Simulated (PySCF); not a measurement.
# CN (SMILES [C]#N) at UB2PLYP/cc-pVTZ

Aim: the vertical ionisation energy of CN at UB2PLYP/cc-pVTZ, from 2 runs. 

Program for the calculation: PySCF 2.14.0.

3 further runs of the same task are left out: 3 set aside as unsound or not needed.

**What is known from experiment.**

**Q: What is the bond length?**
A: Reference works give 1.1718 Å for the gas-phase molecule in its ²Σ ground state [1, 2]. This is the equilibrium separation, derived from molecular spectroscopy [1].

**Q: Where does the C–N stretch lie?**
A: The compiled harmonic wavenumber of gaseous ¹²C¹⁴N is 2068.705 cm⁻¹ [1], the value to set beside a harmonic calculation. Anharmonicity lowers the observed fundamental by roughly 26 cm⁻¹. A gas-phase fundamental of 2046.16 cm⁻¹, quoted from earlier work [4], lies only 22.5 cm⁻¹ below the harmonic value and so appears about 4 cm⁻¹ too high. In solid argon, infrared spectra place the band at 2044.4 cm⁻¹ [3, 4], and that of ¹³CN at 2002.2 cm⁻¹ [4]. These are fundamentals of the trapped radical, which the matrix may shift slightly from the gas.

**Q: What is known of electronic excitation, ionisation and electron attachment?**
A: Laser-induced fluorescence in acetonitrile or methane/nitrogen plasmas excites the B ²Σ⁺ ← X ²Σ⁺ transition at 387 nm [7]; this is a pump wavelength, not a measured absorption maximum. The compiled first ionisation energy is 14 eV [11], a rounded value. For the electron affinity, reference works give 3.82 eV [5] and 3.862 eV [6]; the second agrees with the accepted value, while the first is older and slightly low.

**Q: How strong is the bond, and what is the enthalpy of formation?**
A: The compiled dissociation energy D₀ is 755.6 kJ/mol [10], roughly 10 kJ/mol above the value now accepted. Compiled enthalpies of formation of the gas are 423 ± 4 kJ/mol [8] and, at 0 K, 456 ± 12 kJ/mol [9]. Both are old values, lying on either side of the roughly 440 kJ/mol now accepted, and the difference between them is far too large to come from temperature. None of these three energies is suited to a fine test.

Sources

[1] a printed reference work, on spectroscopic constants of diatomic molecules
[2] a printed reference work, on bond properties of heteronuclear diatomic molecules
[3] "Cyanides, Isocyanides, and Hydrides of Zn, Cd and Hg from Metal Atom and HCN Reactions: Matrix Infrared Spectra and Electronic Structure Calculations" (2021, doi:10.1002/cphc.202100011)
[4] "(Noble Gas) n ‐NC+ Molecular Ions in Noble Gas Matrices: Matrix Infrared Spectra and Electronic Structure Calculations" (2021, doi:10.1002/chem.202103142)
[5] a printed reference work, on molecular dipole moments, polarizabilities and electron affinities
[6] a printed reference work, on electron affinities and ionization of atoms and molecules
[7] a printed reference work, on laser-induced fluorescence detection of plasma species
[8] a printed reference work, on thermochemical and electrochemical data tables
[9] a printed reference work, on standard thermodynamic properties of substances
[10] a printed reference work, on spatial-energy parameters and molecular dissociation energies
[11] a printed reference work, on molecular orbital description of homonuclear diatomic molecules

This is context; the session makes no direct comparison.

**1. The structure to begin with**

The species is CN (2 atoms), meant as a doublet with charge 0. As SMILES, `[C]#N`. Geometry: relaxed at PBE0-D4/def2-TZVP.

Bond lengths: C1–N2 1.160 Å.

**2. A single-point energy at UB2PLYP/cc-pVTZ**

run.py reads:

```python
from pyscf import gto, dft, mp

system = gto.Mole()
system.atom = 'C 0.495600 -0.160400 0.255200; N -0.495600 0.160400 -0.255200'
system.spin = 1
system.verbose = 3
system.basis = 'cc-pvtz'
system.max_memory = 1860
system.charge = 0
system.build()

myscf = dft.UKS(system)
myscf.xc = '0.53*HF + 0.47*B88, 0.73*LYP'
myscf.conv_tol = 1e-10
myscf.grids.level = 5
myscf.kernel()
if not myscf.converged:
    myscf = myscf.newton().run(myscf.mo_coeff, myscf.mo_occ)

pt = mp.MP2(myscf, frozen=2).run()
energy = myscf.e_tot + 0.27 * pt.e_corr
print('PT2 part  %.8f' % (0.27 * pt.e_corr))
print('E(%s) = %.9f' % ('B2PLYP', energy))
```

Started as:

```bash
$ OMP_NUM_THREADS=1 python run.py
```

The program printed:

```text
WARN: HOMO -0.305879636567274 >= LUMO -0.305879636567276

converged SCF energy = -92.5685729910161  <S^2> = 0.78650621  2S+1 = 2.036179
E(UMP2) = -92.9774140964846  E_corr = -0.408841105468547
E(SCS-UMP2) = -92.9653250997876  E_corr = -0.396752108771542
PT2 part  -0.11038710
E(B2PLYP) = -92.678960089
```

It took 6.6 s on 1 thread of Arm Neoverse V2, shared host; peak memory 0.29 GiB.

**3. The singlet cation, same level**

job.py reads:

```python
from pyscf import gto, dft, mp

mol = gto.Mole()
mol.atom = '''
C    0.495600  -0.160400   0.255200
N   -0.495600   0.160400  -0.255200
'''
mol.verbose = 3
mol.basis = 'cc-pvtz'
mol.charge = 1
mol.max_memory = 1860
mol.build()

mf = dft.RKS(mol, xc='0.53*HF + 0.47*B88, 0.73*LYP')
mf.grids.level = 5
mf.conv_tol = 1e-10
mf.kernel()
if not mf.converged:
    mf = mf.newton().run(mf.mo_coeff, mf.mo_occ)

pt = mp.MP2(mf, frozen=2).run()
e_final = mf.e_tot + 0.27 * pt.e_corr
print('PT2 part  %.8f' % (0.27 * pt.e_corr))
print(f'total energy: {e_final:.8f} hartree')
```

Started as:

```bash
$ OMP_NUM_THREADS=1 python job.py
```

The program printed:

```text
converged SCF energy = -92.0002133724901
E(RMP2) = -92.557782914421  E_corr = -0.557569541930936
E(SCS-RMP2) = -92.5486071365284  E_corr = -0.548393764038257
PT2 part  -0.15054378
total energy: -92.15075715 hartree
```

It took 3.3 s on 1 thread of Arm Neoverse V2, shared host; peak memory 0.28 GiB.

**4. What came out**

Level: UB2PLYP/cc-pVTZ, 2 core orbitals frozen.

| quantity | value |
| --- | --- |
| doublet CN: total energy | -92.67896 Eh |
| doublet CN: dipole moment (SCF part) | 1.83 D |
| doublet CN: HOMO energy (SCF part's orbitals) (highest over α and β) | -12.01 eV |
| doublet CN: LUMO energy (SCF part's orbitals) (lowest over α and β) | -4.68 eV |
| doublet CN: ⟨S²⟩ | 0.787 |
| singlet cation: total energy | -92.15076 Eh |
| singlet cation: HOMO energy (SCF part's orbitals) | -22.80 eV |
| singlet cation: LUMO energy (SCF part's orbitals) | -17.07 eV |
| singlet cation: HOMO–LUMO gap (SCF part's orbitals) | 5.73 eV |
| vertical ionisation energy (to the singlet cation) | 14.373 eV |

**Reading.** Removing an electron at fixed nuclei costs 14.37 eV (331 kcal/mol). Only the singlet of the ionised species was computed; a triplet could lie lower.
